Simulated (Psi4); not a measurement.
# SO3 (sulfur trioxide) at r2SCAN/6-311+G(d,p)

Aim: the vertical electron affinity of SO3 (sulfur trioxide) at r2SCAN/6-311+G**, from 2 runs. 

Program for the calculation: Psi4 1.11.

7 further runs of the same task are left out: 6 that didn't finish, 1 set aside as unsound or not needed.

**What is known from experiment.**

Sulfur trioxide, SO₃, free molecule

The free SO₃ molecule is planar with D₃h symmetry, its three equivalent S–O bonds having strong multiple-bond character and a length of 1.4198 Å from infrared spectroscopy, a compiled value [8]. Removing one oxygen atom to leave SO₂ takes 342.7 kJ/mol in a reference compilation [7]. A static well depth exceeds the zero-kelvin dissociation energy by roughly 14 kJ/mol, the zero-point energy lost when the bond breaks.

For formation of the gas from the elements, reference works give enthalpies of −94.6 kcal/mol at 298.16 K [1], −94.39 kcal/mol at 298.15 K [2] and −395.4 kJ/mol [3]; these agree to within about 1 kJ/mol. The compiled standard molar entropy of the gas is 256.65 J/(mol K) at 298.15 K [4].

The electrons are firmly held, with a compiled first ionisation energy of 12.82 eV [6]. The oxygen atoms are only weakly basic: the compiled proton affinity is 588.3 kJ/mol [5], well below that of water.

The asymmetric stretch ν₃ is represented by an infrared band at 1396 cm⁻¹, assigned to SO₃ in an SO₂-containing mixed ice irradiated with soft X-rays at 50 K [9]. The same table also lists the band for unirradiated ice at 90 K [9], which makes its assignment to an irradiation product uncertain. It belongs in any case to a molecule in ice, and is a poor reference for the free molecule.

Sources

[1] a printed reference work, on thermodynamic properties and molecular dipole moments tables
[2] a printed reference work, on heats and free energies of formation of compounds
[3] a printed reference work, on standard thermodynamic properties of inorganic and organic substances
[4] a printed reference work, on thermochemical data of inorganic oxides and sulfates
[5] a printed reference work, on gas-phase proton affinities of small molecules
[6] a printed reference work, on ionisation energies of gas-phase atoms and small molecules
[7] a printed reference work, on melting points, boiling points and bond dissociation energies
[8] a printed reference work, on gas-phase molecular structures of inorganic molecules
[9] "The effect of broadband soft X-rays in SO2-containing ices: Implication on the photochemistry of ices towards young stellar objects" (2015, arXiv:1509.00237)

This is context; the session makes no direct comparison.

**1. The structure to begin with**

The species is SO3 (4 atoms), meant as a singlet with charge 0. SMILES: `O=S(=O)=O`. Geometry: relaxed at PBE0-D4/def2-TZVP.

Bond lengths: O1–S2 1.419 Å, S2–O3 1.419 Å, S2–O4 1.419 Å. Angles: O1–S2–O3 120.0°, O1–S2–O4 120.0°, O3–S2–O4 120.0°.

**2. A single-point energy at r2SCAN/6-311+G(d,p)**

calc.in reads:

```
memory 2.2 GB

molecule {
  0 1
  O     -1.121570    -0.684610     0.536720
  S      0.000010    -0.000030    -0.000040
  O      1.308940    -0.327680     0.440460
  O     -0.187380     1.012320    -0.977150
  units angstrom
  symmetry c1
  no_reorient
  no_com
}

set {
  basis                6-311+G**
  reference            rks
  puream               true
  e_convergence        1e-09
  d_convergence        1e-08
  scf_type             pk
  dft_radial_points    99
  dft_spherical_points 590
}

e_tot, wfn = energy("r2scan", return_wfn=True)
oeprop(wfn, "LOWDIN_CHARGES", "DIPOLE", "WIBERG_LOWDIN_INDICES")
```

Started as:

```bash
$ psi4 calc.in calc.out -n 1
```

calc.out, cut to the lines that bear on the results:

```text
[...]
  Running in c1 symmetry.
[...]
  Nuclear repulsion =  184.488954358715631
[...]
  Multiplicity = 1
[...]
  Nalpha       = 20
  Nbeta        = 20
[...]
    Number of basis functions: 96
[...]
   @RKS iter   1:  -623.36388775033720    6.86174e-01   1.08129e-02 ADIIS/DIIS
[...]
   @RKS iter  10:  -623.72339852285768   -2.27374e-12   1.43585e-09 DIIS
[...]
    Orbital Energies [Eh]
    ---------------------
    Doubly Occupied:
       1A    -88.804807     2A    -19.037375     3A    -19.037372
       4A    -19.037365     5A     -8.106154     6A     -6.051448
       7A     -6.048894     8A     -6.048894     9A     -1.202848
      10A     -1.070966    11A     -1.070962    12A     -0.606330
      13A     -0.543592    14A     -0.511218    15A     -0.511217
      16A     -0.402445    17A     -0.402443    18A     -0.381016
      19A     -0.381013    20A     -0.320812
[...]
  @RKS Final Energy:  -623.72339852285768
   => Energetics <=
    Nuclear Repulsion Energy =            184.4889543587156311
    One-Electron Energy =               -1224.3190060264473686
    Two-Electron Energy =                 467.5682717706831113
    DFT Exchange-Correlation Energy =     -51.4616186258089812
    Empirical Dispersion Energy =           0.0000000000000000
    VV10 Nonlocal Energy =                  0.0000000000000000
    Total Energy =                       -623.7233985228576785
[...]
 Multipole Moments:
 ------------------------------------------------------------------------------------
     Multipole            Electronic (a.u.)      Nuclear  (a.u.)        Total (a.u.)
 ------------------------------------------------------------------------------------
 L = 1.  Multiply by 2.5417464519 to convert [e a0] to [Debye]
 Dipole X            :         -0.0001126            0.0001512            0.0000386
 Dipole Y            :          0.0003937           -0.0004535           -0.0000598
 Dipole Z            :          0.0006761           -0.0007559           -0.0000798
 Magnitude           :                                                    0.0001070
[...]
```

Run time: 36 s. Hardware: 1 thread of Intel Xeon Platinum 8259CL at 2.50GHz (Skylake/Cascade Lake), shared host; peak memory 1 GiB.

**3. The doublet anion at the same level**

calc.py reads:

```python
import psi4

psi4.set_memory('2200 MB')
psi4.set_num_threads(1)
psi4.set_output_file('run.log', False)

m = psi4.geometry("""
-1 2
O     -1.121570    -0.684610     0.536720
S      0.000010    -0.000030    -0.000040
O      1.308940    -0.327680     0.440460
O     -0.187380     1.012320    -0.977150
symmetry c1
""")

psi4.set_options({
    'reference': 'uks',
    'puream': True,
    'e_convergence': 1e-09,
    'd_convergence': 1e-08,
    'scf_type': 'pk',
    'dft_radial_points': 99,
    'dft_spherical_points': 590,
    'maxiter': 100,
})

energy_value = psi4.energy("r2scan/6-311+G**", molecule=m)
print(f'total energy {energy_value:.8f} hartree = {energy_value * 27.211386:.5f} eV')
```

Started as:

```bash
$ python calc.py
```

run.log, cut to the lines that bear on the results:

```text
[...]
  Running in c1 symmetry.
[...]
  Nuclear repulsion =  184.488954358715631
[...]
  Multiplicity = 2
[...]
  Nalpha       = 21
  Nbeta        = 20
[...]
    Number of basis functions: 96
[...]
   @UKS iter   1:  -623.30852198421451    7.41540e-01   1.16071e-02 ADIIS/DIIS
[...]
   @UKS iter  16:  -623.74466809759326    0.00000e+00   2.25344e-09 DIIS
[...]
   @S^2 Observed:                7.556492134E-01
[...]
    Orbital Energies [Eh]
    ---------------------
    Alpha Occupied:
       1A    -88.551240     2A    -18.786566     3A    -18.786565
       4A    -18.786557     5A     -7.847782     6A     -5.792204
       7A     -5.792204     8A     -5.791400     9A     -0.954763
      10A     -0.826816    11A     -0.826814    12A     -0.375134
      13A     -0.306721    14A     -0.278267    15A     -0.278266
      16A     -0.170104    17A     -0.170101    18A     -0.142581
      19A     -0.142580    20A     -0.087514    21A      0.070907
    Alpha Virtual:
      22A      0.098416    23A      0.156725    24A      0.176670
      25A      0.176671    26A      0.195217    27A      0.304420
[...]
  @UKS Final Energy:  -623.74466809759326
   => Energetics <=
    Nuclear Repulsion Energy =            184.4889543587156311
    One-Electron Energy =               -1234.1424819836129245
    Two-Electron Energy =                 477.6138440357833588
    DFT Exchange-Correlation Energy =     -51.7049845084792423
    Empirical Dispersion Energy =           0.0000000000000000
    VV10 Nonlocal Energy =                  0.0000000000000000
    Total Energy =                       -623.7446680975932622
[...]
 Multipole Moments:
 ------------------------------------------------------------------------------------
     Multipole            Electronic (a.u.)      Nuclear  (a.u.)        Total (a.u.)
 ------------------------------------------------------------------------------------
 L = 1.  Multiply by 2.5417464519 to convert [e a0] to [Debye]
 Dipole X            :         -0.0000169            0.0000001           -0.0000168
 Dipole Y            :          0.0000474           -0.0000004            0.0000470
 Dipole Z            :          0.0000438           -0.0000005            0.0000433
 Magnitude           :                                                    0.0000661
[...]
```

Standard output:

```text
total energy -623.74466810 hartree = -16972.95693 eV
```

It took 72 s on 1 thread of Intel Xeon Platinum 8259CL at 2.50GHz (Skylake/Cascade Lake), shared host; peak memory 1 GiB.

**4. What came out**

Level: r2SCAN/6-311+G**.

```
                                         quantity          value
                        singlet SO3: total energy  -623.72340 Eh
                       singlet SO3: dipole moment         0.00 D
                         singlet SO3: HOMO energy       -8.73 eV
                         singlet SO3: LUMO energy       -3.54 eV
                       singlet SO3: HOMO–LUMO gap        5.19 eV
                      doublet anion: total energy  -623.74467 Eh
doublet anion: HOMO energy (highest over α and β)        1.93 eV
 doublet anion: LUMO energy (lowest over α and β)        2.68 eV
                              doublet anion: ⟨S²⟩          0.756
vertical electron affinity (to the doublet anion)       0.579 eV
```

What this shows: At fixed nuclei the extra electron is bound by 0.58 eV (55.8 kJ/mol). The HOMO (doublet anion) lies at positive energy, 1.93 eV, as semi-local functionals often give for anions; only total energies tell whether the electron is bound.
